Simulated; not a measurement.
# AlN (wurtzite): relaxing cell and atoms and elastic constants

The task, for AlN (wurtzite): 2 runs in a chain (relaxing cell and atoms and elastic constants).

Computed with an electronic-structure code (DFT PBEsol, scalar-relativistic, plane waves, PAW, unless a step's input says otherwise).

**The experiment to reproduce.**

From a printed reference work, monograph, for a bulk crystal of AlN: lattice constant a 3.11197 ± 0.00002 Å.

From “Self-assembly of well-separated AlN nanowires directly on sputtered metallic TiN films”, 2019, arxiv:1910.07391, for a bulk crystal of AlN: lattice constant c 4.9808 Å.

How close the calculation comes is told below.

### 1 The starting structure

Symmetry: P6_3mc, No. 186, hexagonal system. The conventional cell has a = 3.110 Å, b = 3.110 Å, c = 4.980 Å, α = 90.00°, β = 90.00°, γ = 120.00°. Al (site symmetry 3m) is surrounded by 4 N at 1.89 to 1.90 Å. Around N (site symmetry 3m) lie 4 Al at 1.89 to 1.90 Å.

Coordinates:

```
CELL_PARAMETERS angstrom
3.11000 0.00000 0.00000
-1.55500 2.69334 0.00000
0.00000 0.00000 4.98000
ATOMIC_POSITIONS crystal
Al 0.33333 0.66667 0.00000
Al 0.66667 0.33333 0.50000
N 0.33333 0.66667 0.38200
N 0.66667 0.33333 0.88200
```

### 2 Relaxing cell and atoms: AlN (wurtzite), no spin, volume × 1

File input.yaml:

```yaml
crystal:
  lattice:
    - [3.11, 0.0, 0.0]
    - [-1.555, 2.6933390058, 0.0]
    - [0.0, 0.0, 4.98]
  atoms:
    - { symbol: Al, position: [0.3333333333, 0.6666666667, 0.0] }
    - { symbol: Al, position: [0.6666666667, 0.3333333333, 0.5] }
    - { symbol: "N", position: [0.3333333333, 0.6666666667, 0.382] }
    - { symbol: "N", position: [0.6666666667, 0.3333333333, 0.882] }
scf:
  occupations: { method: fixed }
output:
  forces: true
  stress: true
  eigenvalues: true
  write_density: true
  write_potential: true
  elf: true
  volumetric_format: npy
hamiltonian:
  xc: pbesol
basis:
  ecutwfc: 520
kpoints:
  mp_grid: { grid: [9, 9, 6] }
relax:
  f_tol: 0.001
  max_steps: 60
  cell: { stress_tol: 0.01, p_target: 0 }
```

Run with:

```bash
dft run input.yaml --threads 2 --pin off --max-ram 6144MiB --backend cpu --events-out ev --progress --plain --runs-dir out
```

What it wrote, shortened:

```text
Warning: RAYON_NUM_THREADS=2 ignored (pool sized by the plan → 2); use --threads N
[...]
Pseudopotentials: kind: paw
Pseudopotential: Al, paw, valence charge 3, recommended cutoff 420 eV (normal), Al.paw
Pseudopotential: N, paw, valence charge 5, recommended cutoff 420 eV (normal), N.paw
Functional definition: PBEsol
[...]
Crystal: 4 atoms, lattice volume = 41.714 Å³
Basis set: ecut = 520 eV, 1105 PW (Γ), exchange–correlation on 48×48×80 points (8 copies of the dense FFT grid, shifted against one another)
Bands: 12, of which v1, the nominal top of the filled ones, is band 8 counted from 1 (7 counted from 0)
Symmetry: 12 space group operations
Space group: P63mc (ITA 186), of the structure as read, at distance tolerance 3.5e-5 Å
k-points: 48 of 486 (time reversal used)
[...]
SCF iter   1: F=—  HF=-1811.940018 eV  |F-HF|=—  |Δ(HF+E_count)|=         —  Δρ=1.03e-2  dr2=4.72e-2  ethr=1.77e-3  ⟨swp⟩=4.9  Hψ=3200  notcnv=0  defer=89
[...]
relax step   1: F+E_penalty+E_count = -1811.92654600 eV  Δ(F+E_penalty+E_count) = +0.000e0 eV  max|allowed force component| = 5.646e-3 eV/Å  Δτ_max = 0.0000 Å  P = +0.646 GPa  Ω = 41.714 Å³  (6 SCF iters, dr2 threshold 1.00e-7 eV, accepted)
[...]
relax step   5: F+E_penalty+E_count = -1811.92681597 eV  Δ(F+E_penalty+E_count) = -5.567e-7 eV  max|allowed force component| = 3.915e-4 eV/Å  Δτ_max = 0.0001 Å  P = -0.000 GPa  Ω = 41.846 Å³  energy of the carried Pulay correction = -7.094e-6 eV  (6 SCF iters, accepted)
[...]
SCF converged after 6 iterations
Free energy (F): -1811.926823 eV
[...]
E sigma→0 (E₀):  -1811.926823 eV
Fermi energy:    7.040270 eV
[...]
--- Forces (eV/Å), atoms counted from 1 ---
  atom   1  Al    -0.00000000    -0.00000000     0.00038955
  atom   2  Al    -0.00000000     0.00000000     0.00038955
  atom   3  N     -0.00000000     0.00000000    -0.00039174
  atom   4  N     -0.00000000    -0.00000000    -0.00039174
[...]
--- Stress (GPa, compression-positive) ---
       -0.002738       0.000000       0.000000
        0.000000      -0.002738       0.000000
        0.000000       0.000000       0.004166
  P = ⅓ Tr σ = -0.0004 GPa (-0.004 kbar)
--- Band table (eV; the first three rows and the last of 48) ---
  k-point 0: bands = ["-8.1116", "-5.9360", "0.9963", "6.1622", "6.1622", "6.8162", "6.8162", "7.0403", "11.1362", "13.5805", "17.5264", "18.0537"]
[...]
--- Relaxed structure (5 steps of the walk, 4 accepted, 1 SCFs on fresh bases) ---
  F+E_penalty+E_count = -1811.92682301 eV   max|allowed force component| = 3.906e-4 eV/Å   (the final SCF, on the basis selected at the relaxed cell)
  cell:  # Å, volume = 41.8463 Å³
    - [3.1138236853941814, 0.0, 1.37984854956033e-33]
    - [-1.5569118426970907, 2.6966504144570447, -6.89924274780165e-34]
    - [2.209532404106646e-33, 0.0, 4.983541482344237]
  atoms:
    - { symbol: Al, position: [0.3333333333333333, 0.6666666666666666, 2.5682448469697097e-6] }
    - { symbol: Al, position: [0.6666666666666665, 0.3333333333333333, 0.5000025682448469] }
    - { symbol: N, position: [0.3333333333333333, 0.6666666666666666, 0.38199743175515305] }
    - { symbol: N, position: [0.6666666666666665, 0.3333333333333333, 0.8819974317551529] }
```

It took 11 s on 2 threads of Intel Xeon Platinum 8488C (Sapphire Rapids), shared host; peak memory 0.42 GiB.

The steps of the relaxation:

```
step  E - E(step 1) (eV/cell)  largest force component (eV/Å)  pressure (GPa)  volume (Å³)
   1                   0.0000                          0.0056            0.65        41.71
   2                  -0.0002                          0.0046            0.32        41.78
   3                  -0.0003                          0.0024            0.00        41.85
   4                  -0.0003                          0.0025            0.01        41.85
   5                  -0.0003                          0.0004            0.00        41.85
   6                  -0.0003                          0.0004            0.00        41.85
```

Step 1 is the start. Step 6 repeats the geometry before it on a plane-wave basis chosen anew for that cell, so its energy need not be comparable with the rows above. Step 4 was tried and not accepted.

«Before» is this run's own start.

|  | before | after | change |
| --- | --- | --- | --- |
| a (Å) | 3.110 | 3.114 | +0.1 % |
| b (Å) | 3.110 | 3.114 | +0.1 % |
| c (Å) | 4.980 | 4.984 | +0.1 % |
| volume (Å³/atom) | 10.43 | 10.46 | +0.3 % |
| shortest distance (Å) | 1.889 | 1.892 | +0.1 % |
| space group (0.01 Å) | P6_3mc | P6_3mc | same |

Forces and stress were held to the start's 12 operations: a distortion of lower symmetry was not tested.

Density in a lattice plane of the grid's cell (edges 3.11 and 4.98 Å, at 0.333 of the third edge), which holds Al and N.

Ten even steps from ' ' (0.06 e/Å³) to '@' (3.58 e/Å³):
```
          ..::==**%%%%**--..
..        ..::++@@@@@@##==::
          ..::++%%@@@@##==..
            ..--**####++::..
            ....------::..  
              ..........    
                            
                            
                            
                            
  ........                  
............                
  ........                  
                            
                            
                            
                            
                            
              ..........    
            ..::--====--::..
```
Columns run along the first of these edges and rows up along the second, over one cell in 14 and 20 even steps from the bottom left corner. Atoms in the plane (fractional): Al at (0.67, 0.50), N at (0.67, 0.88).

ELF in the same plane.

Ten even steps from ' ' (0.01) to '@' (0.86):
```
%%==::::**%%@@@@##****%%@@@@
%%++::::**%%@@@@++..::**@@@@
##==::::++%%@@%%++::--##@@@@
**--....==##%%@@%%##%%%%@@%%
==::....::++##@@@@@@@@@@%%##
::..    ..--**%%@@@@@@@@##++
..........::--++######**==::
::::::::::::....        ....
==++++++++==::            ::
##########**--          ..++
%%%%%%%%%%##++..        ::**
%%%%%%%%%%##**--        ==##
############++--..    ..==**
****####**++==::........--++
==++****++==::....    ....--
::--====--::....        ....
..::::::::........::::......
::........::--==++++++====--
==::....--++####%%%%%%%%##**
##==..::++%%@@@@@@@@@@@@@@%%
```
Columns run along the first of these edges and rows up along the second, over one cell in 14 and 20 even steps from the bottom left corner. Atoms in the plane (fractional): Al at (0.67, 0.50), N at (0.67, 0.88).

Both are smooth fields of the valence electrons: close to the nuclei they are not physical.

Outside the cores ELF peaks at 0.89 on the N–Al line, 0.8 Å from N.

[end of part 1 of 2]
